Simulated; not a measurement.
# An interface of Ru on InP, part 2 of 2

Aim: for InP, find the bulk's equilibrium cell, relax bulk Ru, then strain Ru to the base's plane.

DFT r2SCAN, scalar-relativistic, plane waves, PAW. Earlier steps stand in the parts before.

### 7 The bulk's band edges

File input.yaml:

```yaml
crystal:
  lattice:
    - [0.0, 2.9537474538, 2.9537474538]
    - [2.9537474538, 0.0, 2.9537474538]
    - [2.9537474538, 2.9537474538, 0.0]
  atoms:
    - { symbol: In, position: [0.0, 0.0, 0.0] }
    - { symbol: P, position: [0.75, 0.75, 0.75] }
basis:
  ecutwfc: 500
kpoints:
  mp_grid: { grid: [8, 8, 8] }
  band_path: { path: [VBM, CBM], npoints: 2 }
hamiltonian:
  xc: r2scan
scf:
  occupations: { method: gaussian, width: 0.02 }
output:
  forces: true
  stress: true
  eigenvalues: true
  write_density: true
  write_potential: true
  elf: true
  volumetric_format: npy
```

Launch:

```sh
dft run input.yaml --threads 8 --pin off --max-ram 20480MiB --backend cpu --events-out ev --progress --plain --runs-dir out
```

What it wrote (excerpt; [...] marks lines left out):

```text
Warning: RAYON_NUM_THREADS=8 ignored (pool sized by the plan → 8); use --threads N
[...]
Pseudopotentials: kind: paw
Pseudopotential: In, paw, valence charge 13, recommended cutoff 500 eV (meta_gga), In.paw
Pseudopotential: P, paw, valence charge 5, recommended cutoff 500 eV (meta_gga), P.paw
Functional definition: r2SCAN
[...]
Crystal: 2 atoms, lattice volume = 51.541 Å³
[...]
  atom   1  In    -0.00000000     0.00000000    -0.00000000
  atom   2  P      0.00000000    -0.00000000     0.00000000
[...]
--- Stress (GPa, compression-positive) ---
       -0.023799       0.000000      -0.000000
       -0.000000      -0.023799       0.000000
        0.000000       0.000000      -0.023799
  P = ⅓ Tr σ = -0.0238 GPa (-0.238 kbar)
--- Band table (eV; the first three rows and the last of 29) ---
  k-point 0: bands = ["-8.1424", "-8.1424", "-8.1424", "-7.9866", "-7.9866", "-5.3147", "6.5194", "6.5194", "6.5194", "7.5459", "10.9455", "10.9455", "10.9455"]
[...]
```

Run time: 2.3 s. Hardware: 8 threads of Arm Neoverse V2, shared host; peak memory 0.49 GiB.

### 8 Changed: chi_scale 0.3

input.yaml, as its differences from that of step 7:

```diff
@@ -12,3 +12,2 @@
   mp_grid: { grid: [8, 8, 8] }
-  band_path: { path: [VBM, CBM], npoints: 2 }
 hamiltonian:
@@ -17,9 +16,6 @@
   occupations: { method: gaussian, width: 0.02 }
+  initial_density: { chi_scale: 0.3 }
 output:
   forces: true
+  eigenvalues: true
   stress: true
-  eigenvalues: true
-  write_density: true
-  write_potential: true
-  elf: true
-  volumetric_format: npy
```

Launch:

```sh
dft run input.yaml --threads 8 --pin off --max-ram 20480MiB --backend cpu --events-out ev --progress --plain --runs-dir out
```

What it wrote (excerpt; [...] marks lines left out):

```text
Warning: RAYON_NUM_THREADS=8 ignored (pool sized by the plan → 8); use --threads N
[...]
Pseudopotentials: kind: paw
Pseudopotential: In, paw, valence charge 13, recommended cutoff 500 eV (meta_gga), In.paw
Pseudopotential: P, paw, valence charge 5, recommended cutoff 500 eV (meta_gga), P.paw
Functional definition: r2SCAN
[...]
Crystal: 2 atoms, lattice volume = 51.541 Å³
[...]
  atom   1  In    -0.00000000     0.00000000    -0.00000000
  atom   2  P      0.00000000    -0.00000000    -0.00000000
[...]
--- Stress (GPa, compression-positive) ---
       -0.023661      -0.000000      -0.000000
       -0.000000      -0.023661       0.000000
       -0.000000       0.000000      -0.023661
  P = ⅓ Tr σ = -0.0237 GPa (-0.237 kbar)
--- Band table (eV; the first three rows and the last of 29) ---
  k-point 0: bands = ["-8.1423", "-8.1423", "-8.1423", "-7.9865", "-7.9865", "-5.3147", "6.5195", "6.5195", "6.5195", "7.5459", "10.9454", "10.9454", "10.9455"]
[...]
```

Wall time 1.1 s (8 threads of Arm Neoverse V2, shared host); peak memory 0.48 GiB.

| run | ending | energy change | pressure (GPa) | gap (eV) | force (eV/Å) | cycles | time |
| --- | --- | --- | --- | --- | --- | --- | --- |
| step 7 | converged | 0 | 0.0 | 1.03 | 0.00 | 6 | 2.3 s |
| variant | converged | 0.0 meV/atom | 0.0 | 1.03 | 0.00 | 7 | 1.1 s |

The changed start doesn't alter the result here (within 0.5 meV/atom).

It gives the reference energy and the valence top over the mean potential, needed to line up the bands later. Its energy with the smearing taken to zero: -3185.8690 eV/atom.

### 9 Ru strained to the base's plane

The (210) plane of Ru is fitted to the (111) plane of InP, a strain of -2.1 % along x and +1.2 % along y; the third vector and the atoms relax.

File input.yaml:

```yaml
crystal:
  lattice:
    - [4.1772297089, 0.0, 0.0]
    - [0.0, 7.2351740908, 0.0]
    - [0.0, -2.5839907467, 0.8894619343]
  atoms:
    - { symbol: Ru, position: [0.25, 0.3333333333, 0.3333333333] }
    - { symbol: Ru, position: [0.75, 0.6666666667, 0.6666666667] }
basis:
  ecutwfc: 500
kpoints:
  mp_grid: { grid: [8, 5, 38] }
hamiltonian:
  xc: r2scan
scf:
  occupations: { method: gaussian, width: 0.1 }
output:
  forces: true
  stress: true
  eigenvalues: true
relax:
  adjacent_minimum: "off"
  f_tol: 0.01
  max_steps: 50
  cell: { fix: [a, b, gamma], stress_tol: 0.1 }
```

Launch:

```sh
dft run input.yaml --threads 8 --pin off --max-ram 20480MiB --backend cpu --events-out ev --progress --plain --runs-dir out
```

What it wrote:

```text
Error: lattice basis is severely non-reduced: shortest translation is 2.7180 Å, but the {-1,0,1}³ search on the as-given basis sees 2.7328 Å — symmetry detection works on the as-given basis, and so does FFT-grid sizing under basis.fft_grid_basis: typed, and both would misbehave. In the place of this lattice type its Niggli-reduced vectors on the same Cartesian axes, the atoms on those, and anew each key that counts along a vector, names one or is in fractions of them (kpoints.mp_grid, say): crystal.lattice as [[0.0, -0.5167981493000005, 2.6683858029], [0.0, -2.0671925974, -1.7789238686], [4.1772297089, 0.0, 0.0]], beside which a position_ang stands as typed where every site is listed (a space_group stands on the vectors as typed: list the sites without space_group, setting, wyckoff and reduce_to_primitive, each atom with the label, spin and spin_axis that the deck lays on it (of what crystal.checkpoint laid, a slab's crystal.periodic is typed too, moments by species go under magnetization.per_species, and crystal.checkpoint is left out, with its crystal.structure_sha256), the indices of each constraint's lattice_plane and lattice_line anew on the vectors typed and, beside defects or a charge, the host under crystal.host (listed sites name none))
```

Run time: 0.03 s. Hardware: 8 threads of Arm Neoverse V2, shared host; peak memory 0.032 GiB.

The input was turned down before any cycle.

### 10 Outcome

What follows sums up all 2 parts.

| quantity | value |
| --- | --- |
| bulk: relaxed cell (conventional) | a = 5.907 Å, b = 5.907 Å, c = 5.907 Å, α = 90.00°, β = 90.00°, γ = 90.00° |
| bulk: space group (0.01 Å) | F-43m (No. 216) |
| bulk: volume | 25.77 Å³/atom |
| bulk: formation energy (elements from runs with the same settings, not shown) | -0.38 eV/atom |

Relaxation left the bulk's volume within 0.5 % of the start. Measured lattice constant a of InP: 5.86875 Å (291.15 K; a printed reference work, data compilation). This calculation gives 5.907 Å (+0.7 %). That is the cell relaxed with r2SCAN, without thermal expansion or zero-point motion.
